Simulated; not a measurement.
# Cu on a Ga site in GaAs, part 4 of 4

Aim: make a Cu on a Ga site in a supercell of 16 atoms of GaAs, relax it, and find its formation energy, moment and surroundings.

DFT HSE06, scalar-relativistic, plane waves, PAW. Earlier steps stand in the parts before.

## (7) Charge 0 again, with another moment

From the relaxed positions the run starts again with a total moment of 2 μB; the lower of the two states is kept.

The input, input.yaml:

```yaml
crystal:
  lattice:
    - [0.0, 5.6820934217, -5.6820934217]
    - [5.6820934217, 5.6820934217, 0.0]
    - [5.6820934217, 0.0, -5.6820934217]
  atoms:
    - { symbol: Cu, position: [-0.0014301521, 0.0001705061, 0.5000719437], spin: 2.0 }
    - { symbol: Ga, position: [-0.0005753507, 0.4996818058, 0.5027980713] }
    - { symbol: Ga, position: [0.4980692167, 0.0010618631, 0.5027966755] }
    - { symbol: Ga, position: [0.4967558291, 0.4983876226, 0.503610054] }
    - { symbol: Ga, position: [-0.0007049316, 0.000939296, 1.0004169142] }
    - { symbol: Ga, position: [-0.0001562101, 0.4987324085, 0.9993998059] }
    - { symbol: Ga, position: [0.4971064743, 0.0014683921, 0.9993891527] }
    - { symbol: Ga, position: [0.4988688709, 0.5004950372, 1.0017601149] }
    - { symbol: As, position: [0.1213105123, 0.1229161826, 0.1354234893] }
    - { symbol: As, position: [0.1234199365, 0.6249364722, 0.1268141847] }
    - { symbol: As, position: [0.6232989318, 0.1250528274, 0.1268119415] }
    - { symbol: As, position: [0.6236093868, 0.625237906, 0.1270703553] }
    - { symbol: As, position: [0.1211323553, 0.1227544696, 0.6244200421] }
    - { symbol: As, position: [0.1210130066, 0.6336133872, 0.6242898559] }
    - { symbol: As, position: [0.632015633, 0.1226383245, 0.6242788417] }
    - { symbol: As, position: [0.623446355, 0.6250771217, 0.6264723439] }
  host:
    lattice:
      - [0.0, 2.8410467108, 2.8410467108]
      - [2.8410467108, 0.0, 2.8410467108]
      - [2.8410467108, 2.8410467108, 0.0]
    atoms:
      - { symbol: Ga, position: [0.0, 0.0, 0.0] }
      - { symbol: As, position: [0.75, 0.75, 0.75] }
basis:
  ecutwfc: 420
  xc_grid: 2
kpoints:
  mp_grid: { grid: [2, 2, 2], shift: [0.0, 0.0, 0.0] }
hamiltonian:
  xc: hse06
scf:
  occupations: { method: gaussian, width: 0.01 }
output:
  forces: true
  stress: false
  eigenvalues: true
  populations: true
  charged_corrections: { defect_position: [0.0, 0.0, 0.5] }
magnetization:
  spin_polarized: true
relax:
  adjacent_minimum: "off"
  f_tol: 0.025
  max_steps: 45
```

Started as:

```
> dft run input.yaml --threads 8 --pin off --max-ram 20480MiB --backend cpu --events-out ev --progress --plain --runs-dir out
```

What it wrote, shortened:

```text
Warning: RAYON_NUM_THREADS=8 ignored (pool sized by the plan → 8); use --threads N
[...]
Pseudopotentials: kind: paw
Pseudopotential: Cu, paw, valence charge 19, recommended cutoff 420 eV (normal), Cu.paw
Pseudopotential: Ga, paw, valence charge 13, recommended cutoff 420 eV (normal), Ga.paw
Pseudopotential: As, paw, valence charge 15, recommended cutoff 420 eV (normal), As.paw
Functional definition: HSE06
[...]
Crystal: 16 atoms, lattice volume = 366.906 Å³
[...]
Frozen-core exchange: fock
[...]
hybrid outer 1: dexx = +6.992e-2 eV, tail = 6.47e-2 eV
[...]
Frozen-core exchange: fock
[...]
SCF iter   5: F=-71970.577153 eV  HF=-71970.577160 eV  |F-HF|=6.73e-6  |Δ(HF+E_count)|=   1.75e-5  Δρ=4.84e-5 (↑4.84e-5 ↓4.65e-5)  dr2=1.14e-4  dr2_m=3.46e-6  M=0.750 μB ∫|m|=0.823 μB  ethr=9.23e-9  ⟨swp⟩=4.0  Hψ=5870  notcnv=0
SCF 3 stopped early in 5 iterations: F = -71970.577153 eV  dr2 = 1.14e-4
[...]
hybrid outer 2: dexx = +1.959e-3 eV, tail = 3.23e-4 eV, Δε = 4.50e-2 eV (about 5.69e-3 eV left of the loop's levels), ΔF = 7.69e-2 eV/Å (tail 4.04e-2)
```

## (8) The output, continued: Cu on a Ga site (a), charge +0, atoms relaxed at the host's cell, started again with a moment of 2 muB

The log, continued, shortened:

```text
[...]
Frozen-core exchange: fock
SCF iter   1: F=—  HF=-71970.576021 eV  |F-HF|=—  |Δ(HF+E_count)|=         —  Δρ=1.16e-4 (↑1.16e-4 ↓5.11e-5)  dr2=1.79e-4  dr2_m=1.60e-5  M=0.750 μB ∫|m|=0.824 μB  β_m=0.30  ethr=5.56e-7  ⟨swp⟩=7.1  Hψ=5044  notcnv=0
[...]
SCF 4 stopped early in 11 iterations: F = -71970.577749 eV  dr2 = 5.64e-7
[...]
     3     Ga     12.8951    -0.0021
     4     Ga     12.9004    -0.0012
     5     Ga     12.8957    -0.0020
     6     Ga     12.8957    -0.0020
     7     Ga     12.8834     0.0018
     8     As     15.1541     0.1209
     9     As     15.0603    -0.0048
    10     As     15.0603    -0.0048
    11     As     15.0635     0.0055
    12     As     15.1533     0.1194
    13     As     15.1844     0.2121
    14     As     15.1844     0.2121
    15     As     15.0633     0.0055
  spilling = 0.001934 (of n_electrons = 230.000000)
```

It took 12 min on 8 threads of Intel Xeon Platinum 8375C at 2.90GHz (Ice Lake), shared host; peak memory 7.6 GiB.

Step by step:

```
step  energy from step 1 (eV/cell)  largest force component (eV/Å)
   1                        0.0000                          0.0683
   2                       -0.0011                          0.0324
   3                       -0.0017                          0.0360
   4                       -0.0019                          0.0058
```

Step 1 is the start.

The atom that moved most is Cu1, by 0.01 Å.

Total moment 0.75 μB. The largest moments inside atomic spheres (μB): Cu1 (0.11), As14 (0.09), As15 (0.09), As9 (0.06), As13 (0.05).

## (9) Energies of the defect

| charge | E(defect cell) - E(host) (eV) | formation energy (eV) | moment over the host's (μB) | largest move (Å) | neighbours |
| --- | --- | --- | --- | --- | --- |
| 0 | -2838.954 | 1.77 | 0.75 | 0.06 | 2 As at 2.40 Å, 1 As at 2.41 Å, 1 As at 2.42 Å |

Atoms are taken from and returned to the elements' standard states: Ga -3783.446 eV, Cu -6624.169 eV an atom at this level.

## (10) Outcome

What follows sums up all 4 parts. Changes of volume or cell count from the first structure of part 1.

| quantity | value |
| --- | --- |
| relaxed cell (conventional) | a = 5.682 Å, b = 5.682 Å, c = 5.682 Å, α = 90.00°, β = 90.00°, γ = 90.00° |
| space group (0.01 Å) | F-43m (No. 216) |
| volume | 22.93 Å³/atom |
| host gap | 1.28 eV |
| formation energy, neutral | 1.77 eV |
| moment, neutral | 0.75 μB |
| nearest atoms after relaxation, one image of each, neutral | 2 As at 2.40 Å, 1 As at 2.41 Å, 1 As at 2.42 Å |

In words: The relaxed volume is 3.5 % smaller than at the start. Against the measured lattice constant a of GaAs, 5.65325 Å (298 K; a printed reference work, textbook), the calculated 5.682 Å is off by +0.5 %. That is the cell relaxed with HSE06, without thermal expansion or zero-point motion. Forming the neutral defect takes 1.77 eV with the elements as reservoirs. The neutral defect changes the cell's moment by 0.75 μB (a fraction, from partly filled bands of the small cell). A cell of 16 sites leaves finite-size errors of tenths of an eV, or more where the defect fills or empties host bands. Other minima may exist. Other magnetic orders or occupations could lie lower; they were not searched in full.
